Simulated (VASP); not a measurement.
# CdSe (Cadmoselite) in VASP: a series of runs, part 2 of 2

VASP 6.6.1.

### 6 Single point, PBE+D3(BJ)

This run uses another cell than the first one, of 28.56 Å³/atom, 1.010 times its volume.

Input file INCAR:

```
SYSTEM = CdSe
  PREC = Accurate
  ENCUT = 520
  EDIFF = 1E-6
  ISMEAR = 0
  SIGMA = 0.01
  LREAL = .False.
  LASPH = .True.
  NELM = 80
  ALGO = Normal
  ISIF = 2
  LWAVE = .False.
  LCHARG = .False.
  GGA = PE
  IVDW = 12
  NBANDS = 26
```

Input file KPOINTS:

```
Automatic mesh
0
Gamma
  9 9 6
  0 0 0
```

Input file POSCAR:

```
CdSe
1.0
    4.3212774804      0.0000000000      0.0000000000
   -2.1606387402      3.7423360748      0.0000000000
    0.0000000000      0.0000000000      7.0642071080
Cd Se
2 2
Direct
    0.3333333333      0.6666666667      0.0048832811
    0.6666666667      0.3333333333      0.5048832811
    0.3333333333      0.6666666667      0.3801167189
    0.6666666667      0.3333333333      0.8801167189
```

Potentials or basis: VASP PAW PBE potentials, release 64 (Cd, Se).

Started as:

```
$ cat potpaw_PBE.64/Cd/POTCAR potpaw_PBE.64/Se/POTCAR > POTCAR
$ mpirun -np 1 vasp_std > vasp.out
```

Wall time 93 s (1 thread of Intel Xeon Platinum 8375C at 2.90GHz (Ice Lake), shared host); peak memory 0.3 GiB.

Results (log left out):

```
Free energy                : -12.2108 eV
Pressure                   : 0.3 GPa
Band gap on the k mesh     : 0.63 eV, direct
Dispersion energy per atom : -0.313 eV
```

Levels at points of the mesh, in eV from the valence-band top:
```
           k point  band 16  band 17  band 18  band 19  band 20  band 21
(0.00, 0.00, 0.00)    -0.06     0.00     0.00     0.63     2.20     5.86
(0.00, 0.00, 0.50)    -0.39    -0.39    -0.39     2.35     2.35     5.82
```

### 7 Single point, PBEsol (strain xx of -0.005, then relaxed in part)

Input file INCAR:

```
SYSTEM = CdSe
PREC     = Accurate       ! precision mode
ENCUT    = 520            ! plane-wave cutoff, eV
EDIFF    = 1E-6           ! SCF threshold, eV
ISMEAR   = 0              ! smearing method
SIGMA    = 0.01           ! smearing width, eV
LREAL    = .False.        ! projectors in reciprocal space
LASPH    = .True.         ! aspherical terms in the spheres
NELM     = 60             ! most SCF steps
ALGO     = Normal         ! electronic algorithm
ISIF     = 2              ! what is computed and relaxed
LWAVE    = .False.        ! write WAVECAR
LCHARG   = .False.        ! write CHGCAR
GGA      = PS             ! functional
NBANDS   = 26             ! bands
```

Input file KPOINTS:

```
Automatic mesh
0
Gamma
  9 9 4
  0 0 0
```

Input file POSCAR:

```
CdSe
1.0
    4.2784998643      0.0000000000      0.0000000000
   -2.1392499321      3.7239091181      0.0000000000
    0.0000000000      0.0000000000      7.0200000000
Cd Se
2 2
Direct
    0.3331587494      0.6663174987      0.0049594540
    0.6668412506      0.3336825013      0.5049594540
    0.3342343336      0.6684686672      0.3800405460
    0.6657656664      0.3315313328      0.8800405460
```

Potentials or basis: VASP PAW PBE potentials, release 64 (Cd, Se).

Started as:

```
$ cat potpaw_PBE.64/Cd/POTCAR potpaw_PBE.64/Se/POTCAR > POTCAR
$ mpirun -np 1 vasp_std > vasp.out
```

OUTCAR:

```text
SYSTEM = CdSe
   PREC = Accurate
   ENCUT = 520
   EDIFF = 1E-6
   ISMEAR = 0
   LREAL = .False.
   LASPH = .True.
   NELM = 60
   ISIF = 2
   GGA = PS

 ion  position               nearest neighbor table
   1  0.333  0.666  0.005-   4 2.63   4 2.63   4 2.63   3 2.63
   2  0.667  0.334  0.505-   3 2.63   3 2.63   3 2.63   4 2.63
   3  0.334  0.668  0.380-   2 2.63   2 2.63   2 2.63   1 2.63
   4  0.666  0.332  0.880-   1 2.63   1 2.63   1 2.63   2 2.63

  LATTYP: Found a base centered orthorhombic cell.
 ALAT       =     4.2784998643
 B/A-ratio  =     1.7407545804
 C/A-ratio  =     1.6407620013

[... 888 lines left out ...]

 [... further k-points ...]
[... 5 lines left out ...]
  --------------------------------------------------------------------------------------
  -------------------------------------------------------------------------------------
  Total        0.5379047      0.4399813      0.4080994      0.0000000      0.0000000      0.0000000
  in kB        7.7052768      6.3025616      5.8458659      0.0000000      0.0000000      0.0000000
  external PRESSURE =       6.6179014 kB  Pullay stress =       0.0000000 kB

 VOLUME and BASIS-vectors are now :
 -----------------------------------------------------------------------------
  energy-cutoff  :      520.00
  volume of cell :      111.85
      direct lattice vectors                 reciprocal lattice vectors
     4.278499864  0.000000000  0.000000000     0.233726781  0.134267509  0.000000000
    -2.139249932  3.723909118  0.000000000     0.000000000  0.268535017  0.000000000
     0.000000000  0.000000000  7.020000000     0.000000000  0.000000000  0.142450142

 POSITION                                       TOTAL-FORCE (eV/Angst)
 -----------------------------------------------------------------------------------
      0.00000      2.48131      0.03482         0.000000      0.000163      0.001825
      2.13925      1.24260      3.54482        -0.000000     -0.000163      0.001825
      0.00000      2.48932      2.66788         0.000000      0.000072     -0.001825
      2.13925      1.23459      6.17788        -0.000000     -0.000072     -0.001825
 -----------------------------------------------------------------------------------
    total drift:                               -0.000000     -0.000000      0.000300

  FREE ENERGIE OF THE ION-ELECTRON SYSTEM (eV)
  ---------------------------------------------------
  free  energy   TOTEN  =       -12.3491536705 eV

  energy  without entropy=      -12.3491536705  energy(sigma->0) =      -12.34915367
```

OSZICAR:

```text
N       E                     dE             d eps       ncg     rms          rms(c)
DAV:   1     0.240005931345E+03    0.24001E+03   -0.17111E+04  3900   0.125E+03
DAV:   2    -0.261806374999E+00   -0.24027E+03   -0.23191E+03  4234   0.308E+02
DAV:   3    -0.130024425794E+02   -0.12741E+02   -0.12669E+02  4664   0.712E+01
DAV:   4    -0.131070624305E+02   -0.10462E+00   -0.10452E+00  4344   0.607E+00
DAV:   5    -0.131076782277E+02   -0.61580E-03   -0.61577E-03  4464   0.452E-01    0.855E+00
DAV:   6    -0.123901717432E+02    0.71751E+00   -0.13127E+00  4950   0.121E+01    0.681E+00
DAV:   7    -0.123532827651E+02    0.36889E-01   -0.47963E-01  4118   0.361E+00    0.282E+00
DAV:   8    -0.123496016657E+02    0.36811E-02   -0.53511E-02  4070   0.239E+00    0.359E-01
DAV:   9    -0.123490685612E+02    0.53310E-03   -0.71815E-03  4334   0.101E+00    0.108E-01
DAV:  10    -0.123491013142E+02   -0.32753E-04   -0.68373E-04  4094   0.280E-01    0.601E-02
DAV:  11    -0.123491634623E+02   -0.62148E-04   -0.17671E-04  4084   0.898E-02    0.281E-02
DAV:  12    -0.123491519971E+02    0.11465E-04   -0.47066E-05  4294   0.762E-02    0.947E-03
DAV:  13    -0.123491546081E+02   -0.26109E-05   -0.11688E-05  4022   0.149E-02    0.919E-03
DAV:  14    -0.123491536705E+02    0.93757E-06   -0.21401E-06  3480   0.115E-02
   1 F= -.12349154E+02 E0= -.12349154E+02  d E =-.408710E-14
```

stdout:

```text
POSCAR found type information on POSCAR CdSe
 POSCAR found :  2 types and       4 ions
 scaLAPACK will be used
 -----------------------------------------------------------------------------
|                                                                             |
|                                                                             |
|     You enforced a specific xc type in the INCAR file but a different       |
|     I HOPE YOU KNOW WHAT YOU ARE DOING!                                     |
|                                                                             |
 -----------------------------------------------------------------------------

 LDA part: xc-table for (Slater+PW92), standard interpolation
 POSCAR, INCAR and KPOINTS ok, starting setup
 FFT: planning ... GRIDC
 FFT: planning ... GRID_SOFT
 FFT: planning ... GRID
 WAVECAR not read
 entering main loop
```

Run time: 2.3 min. Hardware: 1 thread of Intel Xeon Platinum 8375C at 2.90GHz (Ice Lake), shared host; peak memory 0.35 GiB.

Results:

```
Free energy            : -12.3492 eV
Pressure               : 0.7 GPa
Band gap on the k mesh : 0.54 eV, direct
```

Caveat: the cell differs from its parent crystal (strain xx of -0.005, then relaxed in part); the PAW data sets were made with another functional, which shifts forces and pressure a little.

### 8 Overview

| level | cell | k mesh | gap on the mesh (eV) | pressure (GPa) |
| --- | --- | --- | --- | --- |
| PBEsol | a = 4.302, b = 4.302, c = 7.057 Å, angles 90.0, 90.0, 120.0°, 4 atoms | 9 × 9 × 4 | 0.52 | 0.1 |
| PBEsol | a = 4.321, b = 4.321, c = 7.055 Å, angles 90.0, 90.0, 120.0°, 4 atoms | 9 × 9 × 4 | 0.51 | -0.4 |
| PBE | a = 4.300, b = 4.300, c = 7.020 Å, angles 90.0, 90.0, 120.0°, 4 atoms | 9 × 9 × 6 | 0.67 | 3.2 |
| PBEsol | a = 4.302, b = 4.302, c = 7.022 Å, angles 90.0, 90.0, 120.0°, 4 atoms | 9 × 9 × 6 | 0.54 | 0.3 |
| PBE+D3(BJ) | a = 4.321, b = 4.321, c = 7.064 Å, angles 90.0, 90.0, 120.0°, 4 atoms | 9 × 9 × 6 | 0.63 | 0.3 |
| PBEsol | a = 4.278, b = 4.295, c = 7.020 Å, angles 90.0, 90.0, 119.9°, 4 atoms | 9 × 9 × 4 | 0.54 | 0.7 |

Alike in all rows: task single point; potentials or basis VASP PAW PBE potentials, release 64 (Cd, Se); no spin polarisation; cutoff (eV) 520; smearing gaussian 0.01 eV.

Caveats: the PAW data sets were made with another functional, which shifts forces and pressure a little (some runs).

Absolute energies hang on the potentials; compare differences alone.

### 9 How close it comes

Step 5. A measured gap of CdSe is 1.841 eV (2 K; a printed reference work, data compilation); the calculated 0.54 eV misses it by -1.30 eV. So large a miss can be the level of theory's own, or it may mean another phase, state or a wrong row. Spin-orbit coupling on Cd, Se is left out. The value is that of PBEsol, without temperature or zero-point motion. Semilocal functionals fall short of measured gaps as a rule.
